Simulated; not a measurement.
# Sn (Fd-3m): single point

What energy and properties does Sn (Fd-3m) have at the given structure? Wanted for Sn (Fd-3m): a single point.

Program: an electronic-structure code, driven from Python. Level of theory: DFT PBE, plane waves, PAW. These are calculated values, not measurements.

**What is known from experiment.**

Gray tin (α-Sn): measured properties of the diamond-structure phase

In gray tin each atom is bound covalently to four tetrahedral neighbours in the diamond structure (Fd-3m), and reference works give a cubic lattice constant of 6.4892 Å at room temperature [4] and a density of 5.75 g/cm³ [7]. This open structure is the stable one only below the transition to metallic white tin at 286.2 K, so gray tin at room temperature is metastable.

The two phases lie close in energy. Forming gray tin from white tin at the transition has a compiled enthalpy of −2.25 kJ/mol [2]. That figure includes the thermal and zero-point energies of both phases, whose difference is not negligible beside so small a quantity, and it should not be equated with a static energy difference.

The lattice vibrations were measured on a bulk crystal at 90 K by inelastic neutron scattering, and the frequencies are quoted here from a compilation. The optical mode at Γ lies at 6.00 ± 0.06 THz [1]. At X the modes are TA 1.25 ± 0.06, LA/LO 4.67 ± 0.06 and TO 5.51 ± 0.08 THz; at L they are TA 1.00 ± 0.04, LA 4.15 ± 0.04, LO 4.89 ± 0.08 and TO 5.74 ± 0.12 THz [1]. The compiled molar heat capacity at constant pressure is 19.09 J/(mol K) at 100 K [1] and 25.656 J/(mol K) at the transition [2]. A compiled standard entropy of 44.8 J/(mol K) [8] is slightly above the usual value, near 44.

The bonding leaves no gap between filled and empty states: the compiled band gap at 300 K is 0.0 eV [6], as expected of a zero-gap semimetal. The light electron at Γ8 has a density-of-states mass of 0.0236 ± 0.0002 m₀ at 1.3 K [10]. Interband magnetoreflection gives hole masses of 0.195 m₀ at Γ8 and 0.058 m₀ at Γ7 [10]. Infrared reflectance at room temperature gives a high-frequency dielectric constant of 24 [9].

At higher energies, reflectance shows a valence-band splitting of 0.47 eV in the E1 peak [14]. The same compilation places the X4 to X1 transition at 3.5 eV at room temperature [14], but this is an old assignment of the E2 peak, and the number is safer as a peak position than as a level separation at X.

One value comes from a strained film. For 20 nm of α-Sn grown by molecular-beam epitaxy on InSb(100), under about 0.22 % in-plane compression, conversion electron Mössbauer spectroscopy at room temperature gives a ¹¹⁹Sn isomer shift of 2.13 ± 0.01 mm/s relative to SnO₂ [5]. The α-Sn peak dominates the spectra, with a small SnO₂ peak beside it [5].

Some values filed under gray tin belong to white tin and are no test of the diamond structure. Among them are the superconducting critical temperature of 3.722 ± 0.001 K [13], the resistivity of 11.4 × 10⁻⁶ Ω cm at 20 °C [11] and the sublimation enthalpy of 301.2 ± 1.7 kJ/mol at 298.15 K [3]. A linear expansion coefficient of 21.2 × 10⁻⁶ /K at room temperature [12] probably belongs there too, since gray tin expands far less.

Sources

[1] a printed reference work, on heat capacities and phonon frequencies of group IV semiconductors
[2] a printed reference work, on thermodynamic properties of polymorphic elements and minerals
[3] a printed reference work, on standard thermochemical values of elements and compounds
[4] a printed reference work, on crystal structure and properties of common semiconductors
[5] "Structural and electronic properties of the pure and stable elemental 3D topological Dirac semimetal $\alpha$-Sn" (2019, arXiv:1912.01470)
[6] a printed reference work, on band gaps and properties of common semiconductors
[7] a printed reference work, on properties of elemental and III-V semiconductors
[8] a printed reference work, on standard thermodynamic properties of inorganic and organic substances
[9] a printed reference work, on dielectric, optical and structural data of semiconductors
[10] a printed reference work, on effective masses and transport in group IV semiconductors
[11] a printed reference work, on electrical resistivities of metals, alloys and insulators
[12] a printed reference work, on dielectric and thermal expansion data for electronic materials
[13] a printed reference work, on critical temperatures and properties of superconducting elements
[14] a printed reference work, on interband reflectance and modulation spectroscopy of semiconductors

The runs below aren't set against these values.

**1. The structure**

It takes space group Fd-3m (No. 227, cubic). The conventional cell has a = 6.467 Å, b = 6.467 Å, c = 6.467 Å, α = 90.00°, β = 90.00°, γ = 90.00°. Around Sn (site symmetry -43m) lie 4 Sn at 2.80 Å.

POSCAR_sn, read by the script:

```text
Sn
1.0
   0.00000000    3.23334280    3.23334280
   3.23334280    0.00000000    3.23334280
   3.23334280    3.23334280    0.00000000
Sn
2
Direct
   0.00000000    0.00000000    0.00000000
   0.25000000    0.25000000    0.25000000
```

**2. Script**

Contents of sn.py:

```python
"""Single point of Sn."""

import argparse
import warnings

import dft as az
from ase.io import read
import numpy as np
from pymatgen.core import Structure
from scipy.ndimage import map_coordinates

parser = argparse.ArgumentParser(description="Single point of Sn.")
parser.add_argument("--xc", required=True, help="exchange-correlation functional")
parser.add_argument("--filling", required=True, help="how the bands are filled")
parser.add_argument("--sigma", type=float, required=True, help="smearing width (eV)")
args = parser.parse_args()


def main() -> None:
    warnings.simplefilter("ignore", az.DeckWarning)

    atoms = read("POSCAR_sn", format="vasp")
    cell = az.Crystal.from_ase(atoms)

    # the calculation
    calc = (
        cell.calculation()
        .pseudopotentials("paw")
        .kpoints(7)
        .functional(args.xc)
        .occupations(args.filling, width=args.sigma)
        .basis(19 * az.Ha)
        .density()
    )
    res = calc.run(threads=1)
    data = res.report

    print("%-22s %14.5f eV" % ("F = E - TS", data["free_energy_ev"]))
    print("%-22s %14.5f eV" % ("E", data["internal_energy_ev"]))
    print("%-22s %14.5f eV" % ("Harris-Foulkes", data["harris_foulkes_ev"]))
    print("%-22s %14.5f eV" % ("Fermi level", data["fermi_energy_ev"]))

    terms = data["components"]
    print({name: round(terms[name], 3) for name in ("e_kinetic", "e_hartree", "e_xc", "e_local", "e_nonlocal", "e_ewald", "e_paw") if name in terms})

    final = Structure(res.lattice.cell_ang, [s.symbol for s in res.lattice.sites], [s.position_frac for s in res.lattice.sites])
    # smooth valence density along the shortest bond of atom 0
    rho = res.density()
    total = sum(channel.density_e_per_ang3 for channel in rho.channels[:2])
    grid_cell = np.asarray(rho.fft_grid_basis) @ res.lattice.cell_ang
    partner = min(final.get_neighbors(final[0], 5.0), key=lambda n: n.nn_distance)
    line = np.linspace(final[0].coords, partner.coords, 13)
    points = (line @ np.linalg.inv(grid_cell)) * rho.dims
    values = map_coordinates(total, points.T, order=3, mode="grid-wrap")
    print(f"from {final[0].specie} to {partner.specie}, {partner.nn_distance:.3f} A")
    for t, value in zip(np.linspace(0, partner.nn_distance, 13), values):
        print(f"{t:7.3f} A  {value:9.4f} e/A^3")

    print("doubts on the final state:", data["published_state_doubts"] or "none")
    print("warnings:", sorted({n["data"]["kind"] for n in res.notices if n["data"].get("severity") in ("warning", "doubt")}) or "none")


if __name__ == "__main__":
    main()
```

**3. What the engine is handed**

The package turns the script's settings into the engine's input:

```yaml
crystal:
  lattice:
    - [0.0, 3.2333428, 3.2333428]
    - [3.2333428, 0.0, 3.2333428]
    - [3.2333428, 3.2333428, 0.0]
  atoms:
    - { symbol: Sn, position: [0.0, 0.0, 0.0] }
    - { symbol: Sn, position: [0.25, 0.25, 0.25] }
basis:
  ecutwfc: 517.016338673772
kpoints:
  mp_grid:
    grid: [7, 7, 7]
hamiltonian:
  xc: pbe
  pseudopotentials:
    kind: paw
scf:
  occupations:
    method: fermi_dirac
    width: 0.15
output:
  write_density: true
```

**4. Launch**

Launch:

```
> python sn.py --xc pbe --filling fermi_dirac --sigma 0.15
```

The program printed:

```text
F = E - TS               -12048.35318 eV
E                        -12048.33242 eV
Harris-Foulkes           -12048.35318 eV
Fermi level                   7.96003 eV
{'e_kinetic': 375.425, 'e_hartree': 1319.807, 'e_xc': -764.369, 'e_local': -2288.283, 'e_nonlocal': -63.888, 'e_ewald': -2351.023, 'e_paw': -8276.002}
from Sn to Sn, 2.800 A
  0.000 A    16.6542 e/A^3
  0.233 A    12.7828 e/A^3
  0.467 A     6.0208 e/A^3
  0.700 A     2.0248 e/A^3
  0.933 A     0.7240 e/A^3
  1.167 A     0.4264 e/A^3
  1.400 A     0.3714 e/A^3
  1.633 A     0.4264 e/A^3
  1.867 A     0.7240 e/A^3
  2.100 A     2.0248 e/A^3
  2.333 A     6.0208 e/A^3
  2.567 A    12.7828 e/A^3
  2.800 A    16.6542 e/A^3
doubts on the final state: none
warnings: none
```

Wall time 2.9 s (1 thread of Intel Xeon Platinum 8488C (Sapphire Rapids), shared host); peak memory 0.47 GiB.

**5. The run's own record**

The report of the run holds:

```tsv
item	value
SCF cycles in all	7
k-points solved	20
plane waves	1807
bands	18
valence electrons	28
free energy (eV)	-12048.35318
Fermi level (eV)	7.960
lowest empty less highest filled level on the mesh, by band count (eV)	-0.038
```

**6. Results**

```
       quantity                                value
    free energy  -12048.3532 eV (-6024.1766 eV/atom)
gap on the mesh                                 none
```

**Reading.** Filled and empty levels meet on the mesh: no gap at this level. Notes:
- Total energies depend on the potentials; only differences at equal settings carry meaning. A total without «per atom» is that of the cell as typed.
- The energy terms are those on the plane-wave grid, with the one-centre PAW part apart; the terms shown are only some of the summands, so they needn't add up to F.
- For a metal this k-point mesh is coarse: forces and stresses can move by several per cent on a finer one, and energies by some meV an atom.
- An absolute Fermi energy rests on an arbitrary zero of the periodic potential and has no direct meaning.
- The smearing is wide enough that free energy and stress hold a thermal part of the electrons.
- Densities and potentials on the grid are those of the valence electrons, and inside the cores they hang on the potentials used.
